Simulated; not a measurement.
# C2H6OS: geometry at several levels

Wanted for C2H6OS: geometry at several levels.

Program: an electronic-structure code. Level of theory: the levels named in each step. These are calculated values, not measurements.

## Step 1: The structure to begin with

Bond lengths: C1–S2 1.851 Å, S2–C3 1.851 Å, S2–O4 1.462 Å, C1–H5 1.084 Å, C1–H6 1.084 Å, C1–H7 1.085 Å, C3–H8 1.085 Å, C3–H9 1.084 Å, C3–H10 1.084 Å. Angles (14 of 15 angles, heavy atoms first): C1–S2–C3 94.5°, C1–S2–O4 105.9°, C3–S2–O4 105.9°, S2–C1–H5 108.7°, S2–C1–H6 109.4°, S2–C1–H7 107.6°, S2–C3–H8 107.6°, S2–C3–H9 109.4°, S2–C3–H10 108.7°, H5–C1–H6 111.2°, H5–C1–H7 110.1°, H6–C1–H7 109.7°, H8–C3–H9 109.7°, H8–C3–H10 110.1°.

Coordinates:

```xyz
10

C    -1.5382    0.5050    0.2604
S     0.0198   -0.2452   -0.3991
C     1.0529    1.2550   -0.0720
O     0.4339   -1.2391    0.5893
H    -1.8047    1.3541   -0.3580
H    -1.3861    0.8034    1.2916
H    -2.3141   -0.2518    0.2091
H     2.0737    1.0183   -0.3538
H     1.0120    1.4975    0.9840
H     0.6799    2.0732   -0.6768
```

## Step 2: A rough first relaxation, PBE-D4/def2-SVP

input.yaml

```yaml
crystal:
  periodic: [false, false, false]
  atoms:
    - { symbol: C, position_ang: [-1.5382, 0.50501, 0.26044] }
    - { symbol: S, position_ang: [0.01981, -0.24521, -0.39907] }
    - { symbol: C, position_ang: [1.05293, 1.25502, -0.072] }
    - { symbol: O, position_ang: [0.43389, -1.23906, 0.58932] }
    - { symbol: H, position_ang: [-1.80471, 1.35406, -0.35803] }
    - { symbol: H, position_ang: [-1.38608, 0.80341, 1.29163] }
    - { symbol: H, position_ang: [-2.3141, -0.25176, 0.2091] }
    - { symbol: H, position_ang: [2.07365, 1.01828, -0.35384] }
    - { symbol: H, position_ang: [1.01203, 1.49755, 0.98396] }
    - { symbol: H, position_ang: [0.67991, 2.07323, -0.6768] }
basis:
  gaussian: { orbitals: def2-SVP }
hamiltonian:
  xc: pbe
  dispersion: d4
relax:
  f_tol: 0.03
  max_steps: 200
```

Run with:

```bash
dft run input.yaml --threads 4 --pin off --max-ram 10240MiB --backend cpu --events-out ev --progress --plain --runs-dir out
```

Further steps of the session: Relaxation, HF/STO-3G; Relaxation, HF/6-31G*; Relaxation, LDA/def2-SVP; Relaxation, PBE-D4/def2-SVP.

**Question.** What will these runs give? Wanted: C1–S2 at PBE-D4/def2-SVP; S2–C3 at PBE-D4/def2-SVP; S2–O4 at PBE-D4/def2-SVP.

**Answer**, as computed:

```
                quantity    value
C1–S2 at PBE-D4/def2-SVP  1.849 Å
S2–C3 at PBE-D4/def2-SVP  1.849 Å
S2–O4 at PBE-D4/def2-SVP  1.517 Å
```

The C–S distance spreads over 0.053 Å, from HF/6-31G* (shortest) to PBE-D4/def2-SVP. Against the measured dipole moment of C2H6OS, 3.96 D (NIST CCCBDB Release 22 (SRD 101), experimental dipoles), the calculated 3.58 D is off by -9.5 %. That is PBE-D4/def2-SVP.

**Sources of the measured values.**

Gas-phase dimethyl sulfoxide: structure, electrical properties and enthalpy of formation

Microwave spectroscopy of the free molecule, in work of 1969 quoted by a reference work, gives substitution (rs) bond lengths of 1.485 ± 0.007 Å for S=O and 1.799 ± 0.007 Å for S–C [1]. The accompanying angles are 96.6 ± 0.3° for C–S–C and 106.5 ± 0.3° for C–S=O [1]. They describe a pyramidal arrangement about sulfur, with the two methyl groups closer together in angle than either is to oxygen.

For the electrical properties, reference works give a total dipole moment of 3.96 D for the gas [2][3]. Since such works often copy one another, their agreement is not independent confirmation. The mean molecular polarisability is compiled as 7.99 Å³ at 298 K [2]; this is a polarisability volume, to be multiplied by 4πε₀ for SI units. Both quantities suit a general comparison better than a fine test.

Thermochemical data, again compiled, put the standard enthalpy of formation of the gas from the elements at −150.46 kJ/mol [4]. A static total energy cannot be set directly beside it: the molecule's zero-point energy, roughly 2 eV, lowers the atomisation energy, and thermal terms must also be included.

Sources

[1] a printed reference work, on gas-phase molecular structures of small organic molecules
[2] a printed reference work, on solvent effects in anion coordination chemistry
[3] a printed reference work, on electric dipole moments of carbon-containing molecules
[4] a printed reference work, on thermodynamic data of sulfur compounds

From NIST CCCBDB Release 22 (SRD 101), experimental dipoles, for the gas of C2H6OS: dipole moment 3.96 D.

Run times: 5 timed runs behind this (inputs of 10 atoms) took 2.5 to 17 s of wall time each (median 9.2 s), on 4 threads of Intel Xeon 6975P-C (Granite Rapids) or Intel Xeon at 2.5 GHz (Skylake/Cascade Lake). For example: LDA/def2-SVP relaxation, 7.9 s; PBE-D4/def2-SVP relaxation, 9.3 s. Each time covers all that its run computed. The hosts were shared, so the times are rough. The program was a development build.
